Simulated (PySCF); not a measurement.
**doublet [BF3]− at 6 levels**

We compute a comparison of 6 runs (U-revPBE/aug-cc-pVDZ, UBLYP/aug-cc-pVDZ, UCAM-B3LYP/aug-cc-pVDZ, UM06-L/aug-cc-pVDZ, UTPSS/aug-cc-pVDZ, UCCSD(T)/aug-cc-pVDZ) of doublet [BF3]−. Input form: a Python script.

The results are computed with PySCF 2.14.0.

1 further run of the same task is left out (set aside as unsound or not needed).

**What is known from experiment.**

Boron trifluoride is a planar molecule of $D_{3h}$ symmetry. A compiled B–F distance, obtained from electron diffraction and infrared data, is $1.313$ Å [8].

Compiled vibrational fundamentals for the isotopologue $^{10}$BF$_3$ are $888\ \mathrm{cm^{-1}}$ for $\nu_1$ ($A_1'$), $718\ \mathrm{cm^{-1}}$ for $\nu_2$ ($A_2''$), $1505\ \mathrm{cm^{-1}}$ for $\nu_3$ ($E'$) and $482\ \mathrm{cm^{-1}}$ for $\nu_4$ ($E'$) [6]. In absolute terms the boron mass matters most for $\nu_3$, which lies some $50\ \mathrm{cm^{-1}}$ lower in the more abundant $^{11}$BF$_3$, whereas $\nu_1$ leaves the boron atom at rest and is almost unaffected. Compared with a static calculation, vibrational averaging lengthens the bond by a few thousandths of an ångström, and anharmonicity places the fundamentals about 1–2 % below the harmonic wavenumbers.

The compiled enthalpy of formation of the gas from the elements is $-271.082\ \mathrm{kcal\,mol^{-1}}$ at 0 K [1] and $-1135.95 \pm 0.8\ \mathrm{kJ\,mol^{-1}}$ at 298.15 K [2]. The standard molar entropy of the gas at 298.15 K is given as $254.12\ \mathrm{J\,mol^{-1}\,K^{-1}}$ [5].

Compiled ionisation energies from ultraviolet photoelectron spectroscopy cover four bands. The first, assigned to $1a_2'$, has an adiabatic energy of $15.57 \pm 0.02$ eV and a vertical energy of $15.95 \pm 0.02$ eV [4]. In the same order, the values are $16.30 \pm 0.01$ and $16.67 \pm 0.01$ eV for $1e''$, $16.92 \pm 0.01$ and $17.14 \pm 0.01$ eV for $3e'$, and $18.98 \pm 0.01$ and $19.13 \pm 0.02$ eV for $1a_2''$ [4]. The assignment of the first three bands is disputed: another study gives them to $3e'$, $1a_2'$ and $1e''$, in that order [4]. The gap between adiabatic and vertical energies narrows from $0.38$ eV in the first band to $0.15$ eV in the last.

Vacuum-ultraviolet absorption was measured with synchrotron radiation on gas enriched in $^{10}$B, at pressures up to 101 kPa; the uncertainty of $\pm 0.25$ nm on each peak reflects the spectrometer resolution [3]. The absorption in this range is very weak. Peaks occur at $137.88$, $139.41$ and $140.76$ nm in one band, and at $154.56$, $157.37$ and $159.95$ nm in a second [3]. A third band has peaks at $193.97$, $195.59$, $197.04$, $198.62$, $200.16$, $201.70$ and $203.37$ nm, tentatively read as a vibrational series of a transition that changes the molecular symmetry [3]. Neighbouring peaks in this band are about $0.05$ eV apart; if the reading is right, they mark vibronic levels, and no single one gives the vertical excitation energy. At shorter wavelengths, earlier work quoted in the same paper found its longest-wavelength distinctive feature at 95 nm, with a peak cross section of 45 Mb [3].

The compiled average dipole polarizability of the ground state is $3.31 \times 10^{-24}\ \mathrm{cm^3}$ [7]. This is well above the usual electronic polarizability, about $2.4 \times 10^{-24}\ \mathrm{cm^3}$, and is unsuited to comparison with a purely electronic result.

Compiled nuclear magnetic resonance data give a $^{19}$F shift of $-131$ ppm relative to CFCl$_3$, a $^{11}$B shift of $10$ ppm relative to Et$_2$O·BF$_3$, and a one-bond $^{11}$B–$^{19}$F coupling of $15$ Hz [9].

Sources

[1] a printed reference work, on thermochemical data of barium, beryllium, bismuth, boron compounds
[2] a printed reference work, on standard thermochemical values of elements and compounds
[3] "High-resolution, vacuum-ultraviolet absorption spectrum of boron trifluoride" (2014, arXiv:1410.4737)
[4] a printed reference work, on ultraviolet photoelectron ionization energies of small molecules
[5] a printed reference work, on thermodynamic functions of common elements and compounds
[6] a printed reference work, on vibrational frequencies of planar XY3 molecules and ions
[7] a printed reference work, on average electric dipole polarizabilities of molecules
[8] a printed reference work, on gas-phase structures of small inorganic molecules
[9] a printed reference work, on NMR chemical shifts and coupling constants of heteronuclei

The runs below aren't set against these values.

### 1 The system as given

[BF3]−: 4 atoms, total charge -1, spin state doublet. As SMILES of the parent species, `FB(F)F`. The coordinates come from a PBE0-D4/def2-TZVP relaxation. That shape belongs to the parent species and isn't relaxed for this state.

Bond lengths: F1–B2 1.311 Å, B2–F3 1.311 Å, B2–F4 1.311 Å. Angles: F1–B2–F3 120.0°, F1–B2–F4 120.0°, F3–B2–F4 120.0°.

### 2 The energy at U-revPBE/aug-cc-pVDZ (run 1)

File mol.xyz:

```xyz
4
BF3
F      0.543870     0.210740     1.174280
B      0.000020     0.000000     0.000010
F     -0.265170    -1.223510    -0.389620
F     -0.278730     1.012770    -0.784660
```

File run.py:

```python
from pyscf import gto, dft

mol = gto.Mole()
mol.atom = 'mol.xyz'
mol.verbose = 4
mol.charge = -1
mol.basis = 'aug-cc-pvdz'
mol.spin = 1
mol.max_memory = 1860
mol.build()

ks = dft.UKS(mol, xc='revpbe')
ks.grids.level = 5
ks.conv_tol = 1e-10
ks.kernel()
if not ks.converged:
    ks = ks.newton().run(ks.mo_coeff, ks.mo_occ)

etot = ks.e_tot
print('E(%s) = %.9f' % ('REVPBE', etot))
```

Launch:

```
OMP_NUM_THREADS=1 python run.py
```

The log of the run:

```text
PySCF version 2.14.0

[... 100 lines left out ...]
converged SCF energy = -324.447768594192  <S^2> = 0.75008733  2S+1 = 2.0000873
E(REVPBE) = -324.447768594
```

Run time: 20 s. Hardware: 1 thread of Arm Neoverse V2, shared host; peak memory 0.46 GiB.

### 3 The energy at UBLYP/aug-cc-pVDZ (run 2)

File run.py:

```python
from pyscf import gto, dft

mol = gto.Mole()
mol.atom = '''
F      1.027765     0.398241     2.219068
B      0.000038     0.000000     0.000019
F     -0.501099    -2.312099    -0.736275
F     -0.526723     1.913858    -1.482793
'''
mol.max_memory = 1860
mol.unit = 'bohr'
mol.charge = -1
mol.spin = 1
mol.basis = 'aug-cc-pvdz'
mol.verbose = 3
mol.build()

mf = dft.UKS(mol)
mf.xc = 'blyp'
mf.conv_tol = 1e-10
mf.grids.level = 5
mf.kernel()
if not mf.converged:
    mf = mf.newton().run(mf.mo_coeff, mf.mo_occ)

energy = mf.e_tot
print(f'total energy: {energy:.8f} hartree')
```

Launch:

```
OMP_NUM_THREADS=1 python run.py
```

The log of the run:

```text
WARN: HOMO -0.0386567350692761 >= LUMO -0.0386567350692752

converged SCF energy = -324.53080569427  <S^2> = 0.75005751  2S+1 = 2.0000575
total energy: -324.53080569 hartree
```

Run time: 18 s. Hardware: 1 thread of Arm Neoverse V2, shared host; peak memory 0.46 GiB.

Runs 3 to 5 aren't shown in full; the table further down has their settings and results.

### 4 A single-point energy at UCCSD(T)/aug-cc-pVDZ (run 6)

File job.py:

```python
from pyscf import gto, scf, cc

mol = gto.M(
    atom=[
    ('F', (0.543870, 0.210740, 1.174280)),
    ('B', (0.000020, -0.000000, 0.000010)),
    ('F', (-0.265170, -1.223510, -0.389620)),
    ('F', (-0.278730, 1.012770, -0.784660)),
],
    spin=1,
    max_memory=1860,
    charge=-1,
    verbose=4,
    basis='aug-cc-pvdz',
)

calc0 = scf.UHF(mol)
calc0.conv_tol = 1e-10
calc0.kernel()
if not calc0.converged:
    calc0 = calc0.newton().run(calc0.mo_coeff, calc0.mo_occ)

mycc = cc.CCSD(calc0, frozen=4)
mycc.kernel()
e_t = mycc.ccsd_t()
energy = mycc.e_tot + e_t
print('E = %.10f Eh' % energy)
```

Launch:

```
OMP_NUM_THREADS=1 python job.py
```

The log of the run:

```text
PySCF version 2.14.0

[... 84 lines left out ...]
converged SCF energy = -323.174371175965  <S^2> = 0.75032562  2S+1 = 2.0003256
[... 12 lines left out ...]
Init t2, MP2 energy = -0.691611658886034
[... 16 lines left out ...]
UCCSD converged
[... 2 lines left out ...]
E = -323.8892730556 Eh
```

It took 4.6 min on 1 thread of Arm Neoverse V2, shared host; peak memory 2.6 GiB.

### 5 Overview of the runs

```csv
run,level,integration grid,frozen core orbitals,energy (Eh),HOMO energy (eV),LUMO energy (eV),⟨S²⟩,wall time
1,U-revPBE/aug-cc-pVDZ,5,–,-324.447769,2.33,2.62,0.750,20 s
2,UBLYP/aug-cc-pVDZ,5,–,-324.530806,2.49,2.89,0.750,18 s
3,UCAM-B3LYP/aug-cc-pVDZ,5,–,-324.482691,1.47,3.67,0.750,24 s
4,UM06-L/aug-cc-pVDZ,5,–,-324.499844,2.43,2.77,0.750,93 s
5,UTPSS/aug-cc-pVDZ,5,–,-324.581906,2.36,2.66,0.750,47 s
6,UCCSD(T)/aug-cc-pVDZ,–,4,-323.889273,1.30,4.11,0.750,4.6 min
```

### 6 Outcome

| quantity | value |
| --- | --- |
| run 6: total energy | -323.88927 Eh |
| run 6: HOMO energy (Hartree–Fock orbitals) (highest over α and β) | 1.30 eV |
| run 6: LUMO energy (Hartree–Fock orbitals) (lowest over α and β) | 4.11 eV |
| run 6: correlation energy (4 core orbitals frozen) | -714.9 mEh |
| run 6: (T) correction | -17.18 mEh |
| run 6: ⟨S²⟩ of the reference determinant | 0.750 |
| run 6: T1 diagnostic | 0.017 |

In words: Totals of different functionals can't be ranked against each other. In runs 1, 2, 3, 4, 5, 6 the HOMO lies above zero, so the outermost electron may be held by the basis alone. All runs together took 8 min, the longest 4.6 min.
